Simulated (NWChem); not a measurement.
**One shape, several levels: HBr (hydrogen bromide)**

Wanted: a comparison of 6 runs (HF/pcseg-1, HF/def2-SVP, SVWN5/cc-pVTZ, M06-2X/cc-pVTZ, PBE/cc-pVTZ, MP2/6-31G) of HBr (hydrogen bromide). 

The results are computed with NWChem 7.3.0.

8 further runs of the same task are left out: 8 that didn't finish.

**What is known from experiment.**

Compiled equilibrium bond lengths of gaseous HBr are 0.1414 nm from spectroscopy [12] and 1.4145 Å from microwave spectroscopy [14]; a bond length of 1.41 Å is also tabulated [13]. Rotational constants were obtained from infrared line positions of the gas in an absorption cell, with a grating spectrometer that fully separated the lines of the two bromine isotopes [8]. For H⁷⁹Br, B₀ is 8.3516 ± 0.0001 cm⁻¹ and B₁ is 8.1190 ± 0.0001 cm⁻¹; for H⁸¹Br they are 8.3490 ± 0.0002 and 8.1165 ± 0.0002 cm⁻¹ [8]. The derived equilibrium constant of H⁷⁹Br, Bₑ = 8.4678 ± 0.0001 cm⁻¹ [8], is the one that corresponds to a calculated minimum-energy geometry. A compiled B of 8.46 cm⁻¹ [7] lies close to this equilibrium constant and well above B₀. The same infrared study places the fundamental of H⁷⁹Br at 2558.939 ± 0.001 cm⁻¹, and the first overtone at 5027.378 cm⁻¹ for H⁷⁹Br and 5026.636 cm⁻¹ for H⁸¹Br [8]. It also quotes a third overtone of H⁷⁹Br at 9694.495 cm⁻¹ from earlier photographic work [8]. Anharmonic analysis of the band centres gives a harmonic frequency ωₑ of 2649.855 cm⁻¹ for H⁷⁹Br [8]. Anharmonicity thus lowers the fundamental by about 91 cm⁻¹, and a harmonic calculation belongs beside ωₑ. Of the compiled stretching frequencies, 2558 cm⁻¹ for the vapour [18] matches the fundamental and 2650 cm⁻¹ [12] the harmonic value.

The compiled dissociation energies are 87.5 kcal/mol at 298 K [1], 87 kcal/mol [3] and 362 kJ/mol [2], which agree to within about 4 kJ/mol. A static well depth computed without spin-orbit coupling lies higher than the dissociation energy at absolute zero for two reasons: the zero-point energy of the molecule takes away about 16 kJ/mol, and the spin-orbit stabilisation of the free bromine atom about 15 kJ/mol more. At 298 K, thermal enthalpy restores about 4 kJ/mol. The enthalpy of formation of the gas from the elements is compiled as −36.2 kJ/mol [4, 5] and as −8.66 kcal/mol [6], the same value in different units; at 298 K the reference state of bromine is the liquid, so a calculation that starts from gaseous Br₂ must also include its vaporisation. The permanent dipole moment is compiled as 2.74 × 10⁻³⁰ C m [9], 0.82 D [10] and 0.827 D [11], which agree to about one per cent. Mean polarisability volumes are 3.49 Å³ from molar refraction [16], 3.58 × 10⁻²⁴ cm³ in an older compilation [15] and 3.61 × 10⁻²⁴ cm³ [17]; 1 Å³ equals 10⁻²⁴ cm³, so these values span 0.12 Å³. For the deuterated molecule DBr, the magnitude of the ⁷⁹Br nuclear quadrupole coupling is compiled as 533 MHz [19]. Comparison with a computed electric field gradient also requires the quadrupole moment of the ⁷⁹Br nucleus.

Sources

[1] a printed reference work, on bond dissociation energies of gaseous molecules
[2] a printed reference work, on chemical bonds, bond energies and intermolecular forces
[3] a printed reference work, on electronegativity, bond polarity and oxidation numbers
[4] a printed reference work, on thermochemical and physical properties of inorganic compounds
[5] a printed reference work, on standard thermodynamic data of elements and compounds
[6] a printed reference work, on heats and free energies of formation of compounds
[7] a printed reference work, on rotational energy levels and spectroscopy of linear molecules
[8] "Infrared Spectrum of Hydrobromic Aid" (1960, doi:10.6028/jres.064A.039)
[9] a printed reference work, on preparation and properties of halogens and hydrogen halides
[10] a printed reference work, on bond lengths and dipole moments of small molecules
[11] a printed reference work, on permittivity and dipole moments of gases
[12] a printed reference work, on molecular spectroscopy data for small molecules
[13] a printed reference work, on bond energies and bond lengths of simple molecules
[14] a printed reference work, on bond lengths and angles of gas-phase inorganic molecules
[15] a printed reference work, on heats of formation and intermolecular forces of molecules
[16] a printed reference work, on dipole moments and polarizabilities of small molecules
[17] a printed reference work, on molecular dipole moments, polarizabilities and electron affinities
[18] a printed reference work, on XH stretching frequencies of simple hydrides
[19] a printed reference work, on nuclear quadrupole coupling in diatomic halides

This is context; the session makes no direct comparison.

**1. The molecule**

HBr has 2 atoms, charge 0, and is taken as a singlet. SMILES: `Br`. The coordinates come from a PBE0-D4/def2-TZVP relaxation.

Bond lengths: Br1–H2 1.420 Å.

**2. Energy and forces at HF/pcseg-1 (run 1)**

Contents of mymol.nw:

```
start mymol
memory total 2200 mb

geometry units angstrom noautosym nocenter noautoz
  Br      -0.603220       0.217960      -0.305050
  H        0.603220      -0.217960       0.305050
end

basis spherical bse
  * library pcseg-1
end

scf
  thresh 1e-08
  maxiter 80
end

task scf gradient
```

Command:

```
nwchem mymol.nw > mymol.out
```

The log of the run:

```text
[...]
  functions       =    32
[...]
  wavefunction    = RHF
[...]
         Total SCF energy =  -2572.667448653048
      One-electron energy =  -3608.512632747611
      Two-electron energy =   1022.806433142644
 Nuclear repulsion energy =     13.038750951919
        Time for solution =     11.0s
[...]
                         RHF ENERGY GRADIENTS
    atom               coordinates                        gradient
                 x          y          z           x          y          z
   1 Br     -1.139921   0.411885  -0.576461   -0.004849   0.001752  -0.002452
   2 H       1.139921  -0.411885   0.576461    0.004849  -0.001752   0.002452
[...]
```

Wall time 13 s (1 thread of Intel Xeon Platinum 8259CL at 2.50GHz (Skylake/Cascade Lake), shared host); peak memory 0.1 GiB.

**3. Energy and gradient at HF/def2-SVP (run 2)**

Contents of run.py:

```python
from ase import Atoms
from ase.calculators.nwchem import NWChem

system = Atoms(['Br', 'H'], positions=[
    [-0.603220, 0.217960, -0.305050],
    [0.603220, -0.217960, 0.305050],
])

calc = NWChem(
    label='nw',
    theory='scf',
    memory='2200 mb',
    basis='def2-SVP',
    basispar='spherical bse',
    scf={'nopen': '0', 'rhf': None, 'thresh': '1e-08', 'maxiter': '80'},
)
system.calc = calc

forces = system.get_forces()
e = system.get_potential_energy()
print(f"E = {e:.6f} eV")
print("forces (eV/A):")
for s, f in zip(system.symbols, forces):
    print(f"{s:2s} {f[0]:10.5f} {f[1]:10.5f} {f[2]:10.5f}")
print("dipole (e A):", system.get_dipole_moment().round(4))
```

Command:

```
export ASE_NWCHEM_COMMAND="nwchem PREFIX.nwi > PREFIX.nwo"
python run.py
```

The log of the run:

```text
E = -70006.322703 eV
forces (eV/A):
Br    0.31177   -0.11267    0.15766
H    -0.31177    0.11267   -0.15766
dipole (e A): [ 0.1994 -0.072   0.1008]
```

The calculator wrote nw.nwi:

```
title "nw"

permanent_dir nw

scratch_dir nw

start nw

geometry units angstrom nocenter noautosym noautoz
  Br -6.0321999999999998e-01 2.1795999999999999e-01 -3.0504999999999999e-01
  H  6.0321999999999998e-01 -2.1795999999999999e-01 3.0504999999999999e-01
end

memory 2200 mb

basis spherical bse noprint
   * library def2-SVP
end

scf
  nopen 0
  rhf
  thresh 1e-08
  maxiter 80
end

task scf gradient
```

nw.nwo:

```text
Northwest Computational Chemistry Package (NWChem) 7.3.0
             --------------------------------------------------------

           Job information
           ---------------

    nwchem branch   = 7.3.0
    use scalapack   = T
    input           = nw.nwi
    prefix          = nw.
    data base       = nw/nw.db
    status          = startup
    nproc           =        1

           Memory information
           ------------------

    heap     =     72089598 doubles =      550.0 Mbytes
    stack    =     72089595 doubles =      550.0 Mbytes
    global   =    144179200 doubles =     1100.0 Mbytes (distinct from heap & stack)
    total    =    288358393 doubles =     2200.0 Mbytes
    verify   = yes
    hardfail = no

           Directory information
           ---------------------

  0 permanent = nw
  0 scratch   = nw

                                NWChem Input Module
                                -------------------

                                        nw
                                        --

[... 89 lines left out ...]
 Convergence threshold     :          1.000E-08
[... 12 lines left out ...]
       Final RHF  results
[... 3 lines left out ...]
      One-electron energy =  -3608.803945403768
[... 1 line left out ...]
 Nuclear repulsion energy =     13.038750951919
[... 36 lines left out ...]
                       ROHF Final Molecular Orbital Analysis
[... 183 lines left out ...]
       Multipole analysis of the density wrt the origin
       ------------------------------------------------

     L   x y z        total         open         nuclear
     -   - - -        -----         ----         -------
     0   0 0 0     -0.000000      0.000000     36.000000

     1   1 0 0      0.376814      0.000000    -38.757297
[... 8 lines of this table left out ...]
     2   0 0 2    -14.294300      0.000000     11.963059

                              NWChem Gradients Module
                              -----------------------

                                        nw

  wavefunction    =   RHF

                         RHF ENERGY GRADIENTS

    atom               coordinates                        gradient
                 x          y          z           x          y          z
   1 Br     -1.139921   0.411885  -0.576461   -0.006063   0.002191  -0.003066
   2 H       1.139921  -0.411885   0.576461    0.006063  -0.002191   0.003066

                 ----------------------------------------
                 |  Time  |  1-e(secs)   |  2-e(secs)   |
                 ----------------------------------------
                 |  CPU   |       0.00   |       0.47   |
                 ----------------------------------------
                 |  WALL  |       0.00   |       0.47   |
                 ----------------------------------------

 Task  times  cpu:        6.3s     wall:        6.3s
 Total times  cpu:        6.4s     wall:        6.4s
```

Run time: 8.1 s. Hardware: 1 thread of Intel Xeon Platinum 8259CL at 2.50GHz (Skylake/Cascade Lake), shared host; peak memory 0.099 GiB.

Runs 3 to 4 aren't shown in full; the table further down has their settings and results.

**4. Energy and gradient at PBE/cc-pVTZ (run 5)**

Contents of nw.xyz:

```xyz
2
BrH
Br    -0.603220     0.217960    -0.305050
H      0.603220    -0.217960     0.305050
```

Contents of run.py:

```python
from ase.io import read
from ase.calculators.nwchem import NWChem

mol = read('nw.xyz')

calc = NWChem(
    label='nw',
    theory='dft',
    memory='2200 mb',
    basis='cc-pVTZ',
    basispar='spherical bse',
    dft={'xc': 'xpbe96 cpbe96', 'mult': '1', 'grid': 'xfine', 'convergence': 'energy 1e-08', 'iterations': '100', 'mulliken': None},
)
mol.calc = calc

forces = mol.get_forces()
e = mol.get_potential_energy()
print(f"E = {e:.6f} eV")
print("forces (eV/A):")
for s, f in zip(mol.symbols, forces):
    print(f"{s:2s} {f[0]:10.5f} {f[1]:10.5f} {f[2]:10.5f}")
print("dipole (e A):", mol.get_dipole_moment().round(4))
```

Command:

```
export ASE_NWCHEM_COMMAND="nwchem PREFIX.nwi > PREFIX.nwo"
python run.py
```

The log of the run:

```text
E = -70053.385549 eV
forces (eV/A):
Br   -0.26508    0.09580   -0.13406
H     0.26508   -0.09580    0.13406
dipole (e A): [ 0.1614 -0.0583  0.0816]
```

The calculator wrote nw.nwi:

```
title "nw"

permanent_dir nw

scratch_dir nw

start nw

geometry units angstrom nocenter noautosym noautoz
  Br -6.0321999999999998e-01 2.1795999999999999e-01 -3.0504999999999999e-01
  H  6.0321999999999998e-01 -2.1795999999999999e-01 3.0504999999999999e-01
end

memory 2200 mb

basis spherical bse noprint
   * library cc-pVTZ
end

dft
  xc xpbe96 cpbe96
  mult 1
  grid xfine
  convergence energy 1e-08
  iterations 100
  mulliken
end

task dft gradient
```

nw.nwo:

```text
Northwest Computational Chemistry Package (NWChem) 7.3.0
             --------------------------------------------------------

           Job information
           ---------------

    nwchem branch   = 7.3.0
    use scalapack   = T
    input           = nw.nwi
    prefix          = nw.
    data base       = nw/nw.db
    status          = startup
    nproc           =        1

           Memory information
           ------------------

    heap     =     72089600 doubles =      550.0 Mbytes
    stack    =     72089597 doubles =      550.0 Mbytes
    global   =    144179200 doubles =     1100.0 Mbytes (distinct from heap & stack)
    total    =    288358397 doubles =     2200.0 Mbytes
    verify   = yes
    hardfail = no

           Directory information
           ---------------------

  0 permanent = nw
  0 scratch   = nw

                                NWChem Input Module
                                -------------------

                                        nw
                                        --

[... 62 lines left out ...]
  convergence criterion.
[... 17 lines left out ...]
          Convergence on gradient requested:  5.00D-04
[... 22 lines left out ...]
          Convergence aids based upon iterative change in
[... 28 lines left out ...]
 1-e energy   =   -3608.298609
[... 32 lines left out ...]
         Total DFT energy =    -2574.414455996668
[... 2 lines left out ...]
    Exchange-Corr. energy =      -91.247944512485
[... 490 lines left out ...]
          Convergence on energy requested:  1.00D-08
[... 20 lines left out ...]
          Spatial weights used:  Erf1
[... 4 lines left out ...]
          total energy or number of iterations.
[... 10 lines left out ...]
      Screening Tolerance Information
      -------------------------------
          Density screening/tol_rho:  1.00D-11
          AO Gaussian exp screening on grid/accAOfunc:  18
          CD Gaussian exp screening on grid/accCDfunc:  20
          XC Gaussian exp screening on grid/accXCfunc:  20
          Schwarz screening/accCoul:  1.00D-09

                            NWChem DFT Gradient Module
                            --------------------------

                                        nw

  charge          =   0.00
  wavefunction    = closed shell

                         DFT ENERGY GRADIENTS

    atom               coordinates                        gradient
                 x          y          z           x          y          z
   1 Br     -1.139921   0.411885  -0.576461    0.005155  -0.001863   0.002607
   2 H       1.139921  -0.411885   0.576461   -0.005155   0.001863  -0.002607

                 ----------------------------------------
                 |  Time  |  1-e(secs)   |  2-e(secs)   |
                 ----------------------------------------
                 |  CPU   |       0.01   |      21.15   |
                 ----------------------------------------
                 |  WALL  |       0.01   |      21.15   |
                 ----------------------------------------

 Task  times  cpu:      115.5s     wall:      115.5s
 Total times  cpu:      115.6s     wall:      115.6s
```

Wall time 2 min (1 thread of Intel Xeon Platinum 8259CL at 2.50GHz (Skylake/Cascade Lake), shared host); peak memory 0.14 GiB.

**5. Energy and forces at MP2/6-31G (run 6)**

Contents of job.nw:

```
start job
title "BrH gradient"
memory stack 880 mb heap 220 mb global 1100 mb
charge 0

geometry units angstroms noautosym nocenter noautoz
  Br      -0.603220       0.217960      -0.305050
  H        0.603220      -0.217960       0.305050
end

basis spherical bse
  * library 6-31G
end

scf
  thresh 1e-08
  maxiter 80
  print low
end

mp2
  freeze core 9
  tight
end

task mp2 gradient
```

Command:

```
nwchem job.nw > job.out
```

The log of the run:

```text
[...]
  functions       =    29
[...]
  wavefunction    = RHF
[...]
         Total SCF energy =  -2572.619791284566
      One-electron energy =  -3608.885444670559
      Two-electron energy =   1023.226902434074
 Nuclear repulsion energy =     13.038750951919
        Time for solution =      5.7s
[...]
          Total MP2 energy         -2572.791802823319
[...]
                         mp2 ENERGY GRADIENTS
    atom               coordinates                        gradient
                 x          y          z           x          y          z
   1 Br     -1.139921   0.411885  -0.576461    0.008702  -0.003144   0.004401
   2 H       1.139921  -0.411885   0.576461   -0.008702   0.003144  -0.004401
[...]
```

It took 15 s on 1 thread of Intel Xeon Platinum 8259CL at 2.50GHz (Skylake/Cascade Lake), shared host; peak memory 0.1 GiB.

**6. All runs side by side**

```csv
run,level,iteration cap,module,energy (Eh),dipole moment (D),HOMO energy (eV),LUMO energy (eV),wall time
1,HF/pcseg-1,80,scf,-2572.667449,1.16,-11.78,3.29,13 s
2,HF/def2-SVP,80,scf,-2572.684928,1.13,-11.67,3.64,8.1 s
3,SVWN5/cc-pVTZ,100,dft,-2571.243447,–,–,–,1.8 min
4,M06-2X/cc-pVTZ,100,dft,-2574.838786,0.97,-10.01,0.67,1.8 min
5,PBE/cc-pVTZ,100,dft,-2574.414456,0.91,-7.42,-1.17,2 min
6,MP2/6-31G,80,mp2,-2572.791803,1.36,–,–,15 s
```

**7. What came out**

```
                                                      quantity           value
                                           run 6: total energy  -2572.79180 Eh
run 6: dipole moment (of the density that the program reports)          1.36 D
            run 6: correlation energy (9 core orbitals frozen)      -172.0 mEh
                               run 6: largest force on an atom      0.527 eV/Å
```

What this shows: Over runs 1, 2, 4, 5, 6 the dipole moment (its size) runs from 0.91 D (PBE/cc-pVTZ) to 1.36 D (MP2/6-31G). The two ends differ in method and basis. Over runs 1, 2, 4, 5 the HOMO–LUMO gap runs from 6.26 eV (PBE/cc-pVTZ) to 15.31 eV (HF/def2-SVP). Totals of different functionals can't be ranked against each other. All runs together took 6.1 min, the longest 2 min.
